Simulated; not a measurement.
# A single-point run on Sn

One self-consistent run on Sn (a database entry, slightly rescaled), nothing relaxed, to see gap or metal, charges, bonding, and the stress on the cell.

Computed, not measured: unnamed code, DFT, LDA, spin-orbit coupling, plane waves, PAW.

### 1 The cell

Symmetry: Fd-3m, No. 227, cubic system. The conventional cell has a = 6.569 Å, b = 6.569 Å, c = 6.569 Å, α = 90.00°, β = 90.00°, γ = 90.00°. Sn (site symmetry -43m) is surrounded by 4 Sn at 2.84 Å.

In its conventional cell, by symmetry (the run takes the cell typed in the input):

```cif
data_structure
_symmetry_space_group_name_H-M 'Fd-3m:1'
_symmetry_Int_Tables_number 227
_cell_length_a 6.5692
_cell_length_b 6.5692
_cell_length_c 6.5692
_cell_angle_alpha 90.000
_cell_angle_beta 90.000
_cell_angle_gamma 90.000
_cell_volume 283.49
loop_
_atom_site_label
_atom_site_type_symbol
_atom_site_symmetry_multiplicity
_atom_site_Wyckoff_symbol
_atom_site_fract_x
_atom_site_fract_y
_atom_site_fract_z
_atom_site_occupancy
Sn1 Sn 8 a 0.00000 0.00000 0.00000 1
```

Its first density is an earlier solution for the same cell, read from a checkpoint. Its moments: no atom with a moment over 0.3 μB.

### 2 The run

input.yaml

```yaml
crystal:
  lattice:
    - [0.0, 3.28453066, 3.28453066]
    - [3.28477447, 0.0, 3.28453066]
    - [3.28477447, 3.28453066, 0.0]
  atoms:
    - { symbol: Sn, position: [0.0, 0.0, 0.0] }
    - { symbol: Sn, position: [0.25, 0.25, 0.25] }
  symmetry: { tolerance: 0.0003 }
kpoints:
  mp_grid: { grid: [9, 9, 9], shift: [0, 0, 0] }
  band_path:
    path:
      - [0.0, 0.0, 0.0]
      - [0.49998763, 0.0, 0.49998763]
      - [0.62498454, 0.25000309, 0.62499381]
      - [0.37499072, 0.37501856, 0.75000928]
      - [0.0, 0.0, 0.0]
      - [0.49998763, 0.50000619, 0.50000619]
      - [0.49998763, 0.25001237, 0.75]
      - [0.49998763, 0.0, 0.49998763]
    npoints: 8
magnetization:
  noncollinear: true
  spin_orbit: true
scf:
  occupations: { method: fermi_dirac, width: 0.0352 }
  lower_state_search: "off"
  max_iter: 200
hamiltonian:
  pseudopotentials: { kind: paw_fr }
  xc: lda
basis:
  ecutwfc: 420
  fft_grid_basis: typed
output:
  forces: true
  stress: true
  eigenvalues: true
  bader: true
  populations: true
  elf: true
  write_potential: true
  volumetric_format: npy
  dos:
    e_range: [-12, 8]
    de: 0.05
    projected: { site_lists: { Sn: [Sn] } }
    method: { smearing: { sigma: 0.1, scheme: gaussian } }
checkpoint:
  read: saved_state
```

Q: Predict the outcome of this session. Wanted: largest force; pressure; character; moments.

The runs gave:

| quantity | value |
| --- | --- |
| largest force | 0.000 eV/Å |
| pressure | -1.7 GPa |
| character | metal |
| density of states, mean within 0.25 eV of the Fermi level | 0.24 per eV per cell |
| moments | none |

**Reading.** The cell is metallic; within 0.25 eV of the Fermi level the density of states averages 0.24 per eV per cell, mostly Sn p (77 %) and Sn s (22 %). The state carries no moments. No starting moment was given, so this is set by the input, not found. At -1.7 GPa the cell is stretched and would shrink.

Measured gap of Sn: -0.413 eV (direct; quoted in “Compositional dependence of the direct and indirect band gaps in Ge1-ySny alloys from room temperature photoluminescence”, 2014, arxiv:1406.0448). This calculation gives 0.00 eV (+0.41 eV). The calculation is for zero temperature, with spin-orbit coupling, at a pressure of -1.7 GPa, and reads a Kohn-Sham gap on the points sampled.

**Sources of the measured values.**

Gray tin (α-Sn): measured properties of the diamond-structure phase

In gray tin each atom is bound covalently to four tetrahedral neighbours in the diamond structure (Fd-3m), and reference works give a cubic lattice constant of 6.4892 Å at room temperature [4] and a density of 5.75 g/cm³ [7]. This open structure is the stable one only below the transition to metallic white tin at 286.2 K, so gray tin at room temperature is metastable.

The two phases lie close in energy. Forming gray tin from white tin at the transition has a compiled enthalpy of −2.25 kJ/mol [2]. That figure includes the thermal and zero-point energies of both phases, whose difference is not negligible beside so small a quantity, and it should not be equated with a static energy difference.

The lattice vibrations were measured on a bulk crystal at 90 K by inelastic neutron scattering, and the frequencies are quoted here from a compilation. The optical mode at Γ lies at 6.00 ± 0.06 THz [1]. At X the modes are TA 1.25 ± 0.06, LA/LO 4.67 ± 0.06 and TO 5.51 ± 0.08 THz; at L they are TA 1.00 ± 0.04, LA 4.15 ± 0.04, LO 4.89 ± 0.08 and TO 5.74 ± 0.12 THz [1]. The compiled molar heat capacity at constant pressure is 19.09 J/(mol K) at 100 K [1] and 25.656 J/(mol K) at the transition [2]. A compiled standard entropy of 44.8 J/(mol K) [8] is slightly above the usual value, near 44.

The bonding leaves no gap between filled and empty states: the compiled band gap at 300 K is 0.0 eV [6], as expected of a zero-gap semimetal. The light electron at Γ8 has a density-of-states mass of 0.0236 ± 0.0002 m₀ at 1.3 K [10]. Interband magnetoreflection gives hole masses of 0.195 m₀ at Γ8 and 0.058 m₀ at Γ7 [10]. Infrared reflectance at room temperature gives a high-frequency dielectric constant of 24 [9].

At higher energies, reflectance shows a valence-band splitting of 0.47 eV in the E1 peak [14]. The same compilation places the X4 to X1 transition at 3.5 eV at room temperature [14], but this is an old assignment of the E2 peak, and the number is safer as a peak position than as a level separation at X.

One value comes from a strained film. For 20 nm of α-Sn grown by molecular-beam epitaxy on InSb(100), under about 0.22 % in-plane compression, conversion electron Mössbauer spectroscopy at room temperature gives a ¹¹⁹Sn isomer shift of 2.13 ± 0.01 mm/s relative to SnO₂ [5]. The α-Sn peak dominates the spectra, with a small SnO₂ peak beside it [5].

Some values filed under gray tin belong to white tin and are no test of the diamond structure. Among them are the superconducting critical temperature of 3.722 ± 0.001 K [13], the resistivity of 11.4 × 10⁻⁶ Ω cm at 20 °C [11] and the sublimation enthalpy of 301.2 ± 1.7 kJ/mol at 298.15 K [3]. A linear expansion coefficient of 21.2 × 10⁻⁶ /K at room temperature [12] probably belongs there too, since gray tin expands far less.

Sources

[1] a printed reference work, on heat capacities and phonon frequencies of group IV semiconductors
[2] a printed reference work, on thermodynamic properties of polymorphic elements and minerals
[3] a printed reference work, on standard thermochemical values of elements and compounds
[4] a printed reference work, on crystal structure and properties of common semiconductors
[5] "Structural and electronic properties of the pure and stable elemental 3D topological Dirac semimetal $\alpha$-Sn" (2019, arXiv:1912.01470)
[6] a printed reference work, on band gaps and properties of common semiconductors
[7] a printed reference work, on properties of elemental and III-V semiconductors
[8] a printed reference work, on standard thermodynamic properties of inorganic and organic substances
[9] a printed reference work, on dielectric, optical and structural data of semiconductors
[10] a printed reference work, on effective masses and transport in group IV semiconductors
[11] a printed reference work, on electrical resistivities of metals, alloys and insulators
[12] a printed reference work, on dielectric and thermal expansion data for electronic materials
[13] a printed reference work, on critical temperatures and properties of superconducting elements
[14] a printed reference work, on interband reflectance and modulation spectroscopy of semiconductors

“Compositional dependence of the direct and indirect band gaps in Ge1-ySny alloys from room temperature photoluminescence”, 2014, arxiv:1406.0448 quotes, for a bulk crystal of Sn: band gap -0.413 eV (direct).

Cost: the run behind this (2 atoms in its input) took 37 s of wall time on 2 threads (processor not recorded). The program was a development build.
